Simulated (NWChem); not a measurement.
# C3H5N (SMILES CCC#N): levels of theory compared

Wanted: a comparison of 5 runs (r2SCAN/def2-SVPD, PBE/def2-SVPD, PBE0/def2-SVPD, SVWN5/def2-SVPD, CCSD(T)/def2-SVPD) of C3H5N. 

The calculation is run with NWChem 7.3.0.

**What is known from experiment.**

Ethyl cyanide is an asymmetric top close to the prolate limit [1]. For the parent isotopologue in its ground vibrational state, rotational spectroscopy gives A = 27663.68206 ± 0.00052 MHz, B = 4714.187784 ± 0.000080 MHz and C = 4235.085063 ± 0.000074 MHz, quoted from earlier work [1].

Three species carrying two ¹³C atoms were measured by submillimetre spectroscopy on enriched gas at room temperature and about 10 Pa [1]. Their ground-state constants A, B and C, rounded to 0.001 MHz, are:

- CH₃¹³CH₂¹³CN: 27021.859, 4673.124 and 4186.642 MHz [1]
- ¹³CH₃CH₂¹³CN: 27314.275, 4572.984 and 4112.859 MHz [1]
- ¹³CH₃¹³CH₂CN: 26713.800, 4584.330 and 4107.934 MHz [1]

The standard deviations for these three species are below 0.0003 MHz for A and below 0.00004 MHz for B and C [1]. All four sets refer to Watson's S reduction in the Iʳ representation [1]. Relative to the parent, A falls by 349.407 MHz in ¹³CH₃CH₂¹³CN and by 949.882 MHz in ¹³CH₃¹³CH₂CN; such differences test a computed geometry with much of the vibrational contribution cancelled.

The constants themselves are averages over zero-point motion. They generally lie below those of the static equilibrium structure, by roughly 1 % or less, which is still far more than the experimental uncertainty.

The dipole moment of the parent species has components of 3.816 ± 0.003 D along the a inertial axis and 1.235 ± 0.001 D along the b axis, both quoted from earlier work [1]. The large moment is attributed to the cyano group [1]. A compiled total moment of 4.02 D [3] agrees with the vector sum of these components to about 0.01 D.

The compiled standard enthalpy of formation of the gas is 51.7 kJ/mol [2]. For breaking the CH₃–CH₂CN bond, a compiled enthalpy at 298 K is 336.4 ± 4.2 kJ/mol [4]; this is an older value, and later work is somewhat higher. Loss of zero-point energy on dissociation, only partly offset by thermal terms, places the bond enthalpy roughly 30 kJ/mol below the purely electronic dissociation energy.

Sources

[1] "Spectroscopic study and astronomical detection of doubly 13C-substituted ethyl cyanide" (2016, arXiv:1604.03256)
[2] a printed reference work, on standard thermodynamic properties of chemical substances
[3] a printed reference work, on electric dipole moments of carbon-containing molecules
[4] a printed reference work, on bond dissociation energies of polyatomic molecules

This is context; the session makes no direct comparison.

## (1) The molecule

The species is C3H5N (9 atoms), meant as a singlet with charge 0. SMILES: `CCC#N`. The coordinates come from a PBE0-D4/def2-TZVP relaxation.

Bond lengths: C1–C2 1.526 Å, C2–C3 1.455 Å, C3–N4 1.150 Å, C1–H5 1.091 Å, C1–H6 1.091 Å, C1–H7 1.091 Å, C2–H8 1.094 Å, C2–H9 1.094 Å. Some angles: C1–C2–C3 112.4°, C2–C3–N4 179.0°, C1–C2–H8 110.8°, C1–C2–H9 110.8°, C3–C2–H8 108.0°, C3–C2–H9 108.0°, C2–C1–H5 110.9°, C2–C1–H6 109.9°, C2–C1–H7 110.9°, H8–C2–H9 106.7°.

## (2) Energy and gradient at r2SCAN/def2-SVPD (run 1)

mol.nw

```
start mol
title "C3H5N gradient"
memory total 2200 mb

geometry noautosym nocenter noautoz
  C       -0.406530       0.827960      -0.438170
  C       -0.117130      -0.318420       0.526230
  C        0.980750      -1.159530       0.075140
  N        1.850440      -1.812720      -0.296990
  H       -0.677880       0.448780      -1.424000
  H       -1.233850       1.430130      -0.060230
  H        0.466080       1.472300      -0.550620
  H       -0.999220      -0.953050       0.650040
  H        0.137320       0.064530       1.518590
end

basis "ao basis" spherical bse
  C library def2-SVPD
  N library def2-SVPD
  H library def2-SVPD
end

dft
  xc r2scan
  grid fine
  convergence energy 1e-08
  maxiter 100
  mulliken
  print low
end

task dft gradient
```

On the command line:

```console
$ nwchem mol.nw > mol.out
```

The program printed:

```text
[...]
 d= 0,ls=0.0,diis     1   -171.7544249921 -2.75D+02  1.71D-02  6.10D-01     2.2
[...]
 d= 0,ls=0.0,diis    11   -171.8346866920 -2.72D-10  9.08D-08  9.92D-11    21.5
         Total DFT energy =     -171.834686691972
      One electron energy =     -434.654129486203
           Coulomb energy =      184.301658171431
    Exchange-Corr. energy =      -24.838601995072
 Nuclear repulsion energy =      103.356386617872
[...]
      Total Density - Mulliken Population Analysis
     ---------------------------------------------
    Atom       Charge   Shell Charges
 -----------   ------   -------------------------------------------------------
    1 C    6     5.71   1.98  0.93 -0.30  0.09  2.12  0.75  0.03  0.10
    2 C    6     6.37   1.98  0.94 -0.20  0.06  2.13  1.06  0.04  0.36
    3 C    6     6.01   1.99  0.99  0.19 -0.06  2.04  0.71  0.05  0.12
    4 N    7     7.10   1.99  1.11  0.56  0.20  2.23  0.98  0.03  0.01
    5 H    1     0.99   0.76  0.17  0.03  0.04
    6 H    1     0.96   0.76  0.15  0.03  0.02
    7 H    1     0.99   0.76  0.17  0.03  0.04
    8 H    1     0.94   0.75  0.12  0.03  0.03
    9 H    1     0.94   0.75  0.12  0.03  0.03
[...]
                         DFT ENERGY GRADIENTS
    atom               coordinates                        gradient
                 x          y          z           x          y          z
   1 C      -0.768230   1.564618  -0.828021    0.000266   0.000372  -0.000784
   2 C      -0.221344  -0.601727   0.994431   -0.001697  -0.000479   0.002792
   3 C       1.853349  -2.191194   0.141994    0.019373  -0.013915  -0.009058
   4 N       3.496825  -3.425544  -0.561230   -0.022383   0.016714   0.009708
   5 H      -1.281007   0.848071  -2.690970    0.001227   0.001727   0.004465
   6 H      -2.331638   2.702554  -0.113818    0.003812  -0.002806  -0.001702
   7 H       0.880763   2.782244  -1.040521   -0.003959  -0.002916   0.000503
   8 H      -1.888252  -1.801003   1.228397    0.004362   0.003051  -0.000914
   9 H       0.259497   0.121944   2.869719   -0.001001  -0.001748  -0.005009
 Task  times  cpu:       27.8s     wall:       27.8s
[...]
```

Wall time 29 s (1 thread of AMD EPYC 9B45 (Zen 5), shared host); peak memory 0.12 GiB.

## (3) Energy and gradient at PBE/def2-SVPD (run 2)

sp.nw

```
start sp
memory 2200 mb
charge 0

geometry units angstrom noautosym nocenter noautoz
   C     -0.406530     0.827960    -0.438170
   C     -0.117130    -0.318420     0.526230
   C      0.980750    -1.159530     0.075140
   N      1.850440    -1.812720    -0.296990
   H     -0.677880     0.448780    -1.424000
   H     -1.233850     1.430130    -0.060230
   H      0.466080     1.472300    -0.550620
   H     -0.999220    -0.953050     0.650040
   H      0.137320     0.064530     1.518590
end

basis spherical bse
   * library def2-SVPD
end

dft
   xc xpbe96 cpbe96
   grid fine
   convergence energy 1e-08
   iterations 100
   mulliken
   noprint "final vectors analysis"
end

task dft gradient
```

On the command line:

```console
$ nwchem sp.nw > sp.out
```

The program printed:

```text
[...]
          Wavefunction type:  closed shell.
          No. of atoms     :     9
          No. of electrons :    30
[...]
          Charge           :     0
          Spin multiplicity:     1
[...]
          AO basis - number of functions:   120
[...]
              XC Information
              --------------
          PerdewBurkeErnzerhof Exchange Functional  1.000
            Perdew 1991 LDA Correlation Functional  1.000 local
           PerdewBurkeErnz. Correlation Functional  1.000 non-local
[...]
 d= 0,ls=0.0,diis     1   -171.6308630006 -2.75D+02  2.10D-02  7.20D-01     2.0
[...]
 d= 0,ls=0.0,diis    11   -171.7207305541 -2.22D-09  2.14D-07  6.49D-10    18.9
         Total DFT energy =     -171.720730554099
      One electron energy =     -434.708349050452
           Coulomb energy =      184.349303340061
    Exchange-Corr. energy =      -24.718071461579
 Nuclear repulsion energy =      103.356386617872
[...]
      Total Density - Mulliken Population Analysis
     ---------------------------------------------
    Atom       Charge   Shell Charges
 -----------   ------   -------------------------------------------------------
    1 C    6     5.64   1.98  0.94 -0.38  0.13  2.15  0.65  0.02  0.13
    2 C    6     6.34   1.98  0.95 -0.29  0.10  2.16  0.95  0.04  0.45
    3 C    6     6.01   1.98  1.00  0.15 -0.08  2.07  0.68  0.04  0.15
    4 N    7     7.07   1.99  1.11  0.56  0.23  2.25  0.88  0.03  0.01
    5 H    1     1.01   0.76  0.18  0.02  0.04
    6 H    1     0.98   0.76  0.17  0.02  0.03
    7 H    1     1.01   0.76  0.18  0.02  0.04
    8 H    1     0.97   0.76  0.16  0.02  0.03
    9 H    1     0.97   0.76  0.16  0.02  0.03
[...]
  wavefunction    = closed shell
                         DFT ENERGY GRADIENTS
    atom               coordinates                        gradient
                 x          y          z           x          y          z
   1 C      -0.768230   1.564618  -0.828021    0.000253   0.001809  -0.002449
   2 C      -0.221344  -0.601727   0.994431   -0.003216  -0.000901   0.005273
   3 C       1.853349  -2.191194   0.141994    0.031515  -0.022705  -0.014637
   4 N       3.496825  -3.425544  -0.561230   -0.037230   0.027947   0.015965
   5 H      -1.281007   0.848071  -2.690970    0.002476   0.003126   0.008783
   6 H      -2.331638   2.702554  -0.113818    0.007430  -0.005630  -0.003131
   7 H       0.880763   2.782244  -1.040521   -0.007574  -0.005870   0.001107
   8 H      -1.888252  -1.801003   1.228397    0.008148   0.005565  -0.001655
   9 H       0.259497   0.121944   2.869719   -0.001801  -0.003341  -0.009255
[...]
```

Run time: 24 s. Hardware: 1 thread of AMD EPYC 9B45 (Zen 5), shared host; peak memory 0.12 GiB.

Runs 3 to 4 aren't shown in full; the table further down has their settings and results.

## (4) The energy at CCSD(T)/def2-SVPD (run 5)

test.nw

```
start test
title "C3H5N ccsd(t)"
memory total 2200 mb
geometry units bohr noautosym nocenter noautoz
   C     -0.76823036     1.56461764    -0.82802130
   C     -0.22134362    -0.60172659     0.99443058
   C      1.85334890    -2.19119413     0.14199402
   N      3.49682481    -3.42554434    -0.56122976
   H     -1.28100755     0.84807129    -2.69097000
   H     -2.33163858     2.70255402    -0.11381820
   H      0.88076355     2.78224377    -1.04052100
   H     -1.88825214    -1.80100348     1.22839757
   H      0.25949719     0.12194403     2.86971920
end
basis spherical bse
   * library def2-SVPD
end
scf
   thresh 1e-08
   maxiter 80
   noprint "final vectors analysis"
end
ccsd
   freeze core 4
   maxiter 60
end
task ccsd(t)
```

On the command line:

```console
$ nwchem test.nw > test.out
```

The program printed:

```text
[...]
  functions       =   120
[...]
  wavefunction    = RHF
[...]
         Total SCF energy =   -170.838189054449
      One-electron energy =   -434.147039472116
      Two-electron energy =    159.952471228996
 Nuclear repulsion energy =    103.356379188671
        Time for solution =     20.5s
[...]
 Total MP2 energy:           -171.426134787674698
[...]
             energy      energy      error      ampl     ampl      Block
                                                time     time      time
[...]
 Total CCSD energy:           -171.458858544324187
[...]
 Total CCSD+T(CCSD) energy:           -171.483952208441139
[...]
 Total CCSD(T) energy:                -171.483019542477223
[...]
```

Run time: 3.5 min. Hardware: 1 thread of AMD EPYC 9B45 (Zen 5), shared host; peak memory 0.47 GiB.

## (5) The series

| run | level | task | integration grid | energy (Eh) | largest force (eV/Å) | wall time |
| --- | --- | --- | --- | --- | --- | --- |
| 1 | r2SCAN/def2-SVPD | gradient | fine | -171.834687 | 1.521 | 29 s |
| 2 | PBE/def2-SVPD | gradient | fine | -171.720731 | 2.531 | 24 s |
| 3 | PBE0/def2-SVPD | gradient | fine | -171.736638 | 0.888 | 22 s |
| 4 | SVWN5/def2-SVPD | gradient | fine | -170.396504 | 2.060 | 18 s |
| 5 | CCSD(T)/def2-SVPD | energy | – | -171.483020 | – | 3.5 min |

## (6) What came out

| quantity | value |
| --- | --- |
| run 5: total energy | -171.48302 Eh |
| run 5: correlation energy (4 core orbitals frozen) | -644.8 mEh |
| run 5: (T) correction | -24.16 mEh |

What this shows: Over runs 2, 3, 4 the dipole moment (its size) runs from 4.04 D (PBE/def2-SVPD) to 4.16 D (SVWN5/def2-SVPD). Totals of different functionals can't be ranked against each other. All runs together took 5 min, the longest 3.5 min.
